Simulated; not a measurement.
# BaS: structure types compared, part 3 of 3

Which of 2 starting structures gives the lowest energy for BaS? Each is relaxed alike.

DFT PBE, scalar-relativistic, plane waves, PAW. Earlier steps stand in the parts before.

### 8 Relaxing cell and atoms (candidate B)

input.yaml reads:

```yaml
crystal:
  lattice:
    - [3.8437622931, 0.0, 0.0]
    - [0.0, 3.8437622931, 0.0]
    - [0.0, 0.0, 3.8437622931]
  atoms:
    - { symbol: Ba, position: [0.5, 0.5, 0.5] }
    - { symbol: S, position: [0.0, 0.0, 0.0] }
basis:
  ecutwfc: 420
kpoints:
  mp_grid: { grid: [8, 8, 8] }
hamiltonian:
  xc: pbe
scf:
  occupations: { method: gaussian, width: 0.02 }
output:
  forces: true
  stress: true
  eigenvalues: true
relax:
  adjacent_minimum: "off"
  f_tol: 0.01
  max_steps: 80
  cell: { stress_tol: 0.05 }
```

The run is started by

```sh
$ dft run input.yaml --threads 1 --pin off --max-ram 2560MiB --backend cpu --events-out ev --progress --plain --runs-dir out
```

What it wrote, shortened:

```text
Warning: RAYON_NUM_THREADS=1 ignored (pool sized by the plan → 1); use --threads N
[...]
Pseudopotentials: kind: paw
Pseudopotential: Ba, paw, valence charge 10, recommended cutoff 420 eV (normal), Ba.paw
Pseudopotential: S, paw, valence charge 6, recommended cutoff 420 eV (normal), S.paw
Functional definition: PBE
[...]
Crystal: 2 atoms, lattice volume = 56.790 Å³
[...]
  cell:  # Å, volume = 56.6643 Å³
    - [3.8409315516510727, 1.6049416203226965e-35, -1.6049416203226965e-35]
    - [0.0, 3.8409315516510727, -4.012354050806741e-36]
    - [-1.6049416203226965e-35, -4.012354050806741e-36, 3.8409315516510727]
  atoms:
    - { symbol: Ba, position: [0.49999999999999994, 0.49999999999999994, 0.49999999999999994] }
    - { symbol: S, position: [-2.6096528250520215e-37, -1.3700677331523115e-36, -1.0438611300208086e-36] }
```

Run time: 4.5 s. Hardware: 1 thread of Arm Neoverse V2, shared host; peak memory 0.32 GiB.

The steps of the relaxation:

```
step  E - E(step 1) (eV/cell)  largest force component (eV/Å)  pressure (GPa)  volume (Å³)
   1                   0.0000                          0.0000           -0.09        56.79
   2                   0.0000                          0.0000            0.01        56.66
   3                   0.0000                          0.0000            0.01        56.66
```

Step 1 is the start. Step 3 repeats the geometry before it on a plane-wave basis chosen anew for that cell, so its energy need not be comparable with the rows above.

|  | before | after | change |
| --- | --- | --- | --- |
| a (Å) | 3.844 | 3.841 | -0.1 % |
| b (Å) | 3.844 | 3.841 | -0.1 % |
| c (Å) | 3.844 | 3.841 | -0.1 % |
| volume (Å³/atom) | 28.39 | 28.33 | -0.2 % |
| shortest distance (Å) | 3.329 | 3.326 | -0.1 % |
| space group (0.01 Å) | Pm-3m | Pm-3m | same |

The run keeps the 48 symmetry operations of the start, so it could not have lowered the symmetry.

### 9 Changing settings: xc r2scan, accuracy low

input.yaml reads:

```yaml
crystal:
  lattice:
    - [3.8409315517, 0.0, 0.0]
    - [0.0, 3.8409315517, 0.0]
    - [0.0, 0.0, 3.8409315517]
  atoms:
    - { symbol: Ba, position: [0.5, 0.5, 0.5] }
    - { symbol: S, position: [0.0, 0.0, 0.0] }
basis:
  ecutwfc: 420
kpoints:
  mp_grid: { grid: [8, 8, 8] }
hamiltonian:
  xc: r2scan
scf:
  occupations: { method: gaussian, width: 0.02 }
output:
  forces: true
  eigenvalues: true
  stress: true
accuracy: low
```

The run is started by

```sh
$ dft run input.yaml --threads 1 --pin off --max-ram 2560MiB --backend cpu --events-out ev --progress --plain --runs-dir out
```

What it wrote, shortened:

```text
Warning: basis.ecutwfc = 420 eV is below the records' recommended 500 eV, and the density's cutoff is lower with it unless basis.ecutrho_ratio is high enough to keep the records' density cutoff: compare with a run at a higher cutoff
settings of this run that can trade accuracy for cost: accuracy: low. Do not mix this run's numbers with those of runs without the same settings; the input reference describes each key
Warning: RAYON_NUM_THREADS=1 ignored (pool sized by the plan → 1); use --threads N
[...]
[... 1 set-up line as earlier in the session ...]
[...]
  atom   2  S     -0.00000000    -0.00000000     0.00000000
[...]
--- Stress (GPa, compression-positive) ---
       -0.238406       0.000000       0.000000
        0.000000      -0.238406       0.000000
        0.000000       0.000000      -0.238406
  P = ⅓ Tr σ = -0.2384 GPa (-2.384 kbar)
--- Band table (eV; the first three rows and the last of 35) ---
  k-point 0: bands = ["-20.0230", "-4.4281", "-4.4281", "-4.4281", "-3.6410", "7.7202", "7.7202", "7.7202", "9.7272", "9.7272", "12.5537", "14.9309"]
[...]
settings of this run that can trade accuracy for cost: accuracy: low. Do not mix this run's numbers with those of runs without the same settings; the input reference describes each key
```

Run time: 2.9 s. Hardware: 1 thread of Arm Neoverse V2, shared host; peak memory 0.34 GiB.

```tsv
run	ending	energy change	pressure (GPa)	gap (eV)	force (eV/Å)	cycles	time
step 8	converged	-	0.0	1.57	0.00	-	4.5 s
variant	converged	not comparable	-0.2	1.93	0.00	6	2.9 s
```

Total energies don't compare across a change of functional; the gap on the mesh goes from 1.57 to 1.93 eV. The accuracy level changed too. The cutoff is under what these potentials recommend, as the log warns, so basis error is mixed in.

### 10 What came out

This closing draws on all 3 parts. Changes of volume or cell count from the first structure of part 1.

Formation energies count from the elements, computed with the same settings in runs not shown here.

| candidate | start | space group at the end | atoms | volume (Å³/atom) | energy above the lowest (meV/atom) | gap on the mesh (eV) | formation energy (eV/atom) |
| --- | --- | --- | --- | --- | --- | --- | --- |
| A | structure listed in a database for this formula (Fm-3m, No. 225) | Fm-3m | 2 | 33.21 | 0.0 | 2.23 | -2.133 |
| B | CuAu (L1_0) type (P4/mmm, No. 123) | Pm-3m | 2 | 28.33 | 210.1 | 1.57 | -1.923 |

What this shows: The lowest is A, in Fm-3m; B follows 210 meV/atom higher. The ranking holds among these candidates alone. Candidate B ended in another space group than at the start: P4/mmm to Pm-3m. With -2.13 eV/atom the lowest lies under the elements, which doesn't yet make it stable against other compounds of them.

These are semilocal Kohn-Sham gaps, which aren't the measured quantity. Such gaps usually fall short of the measured ones.
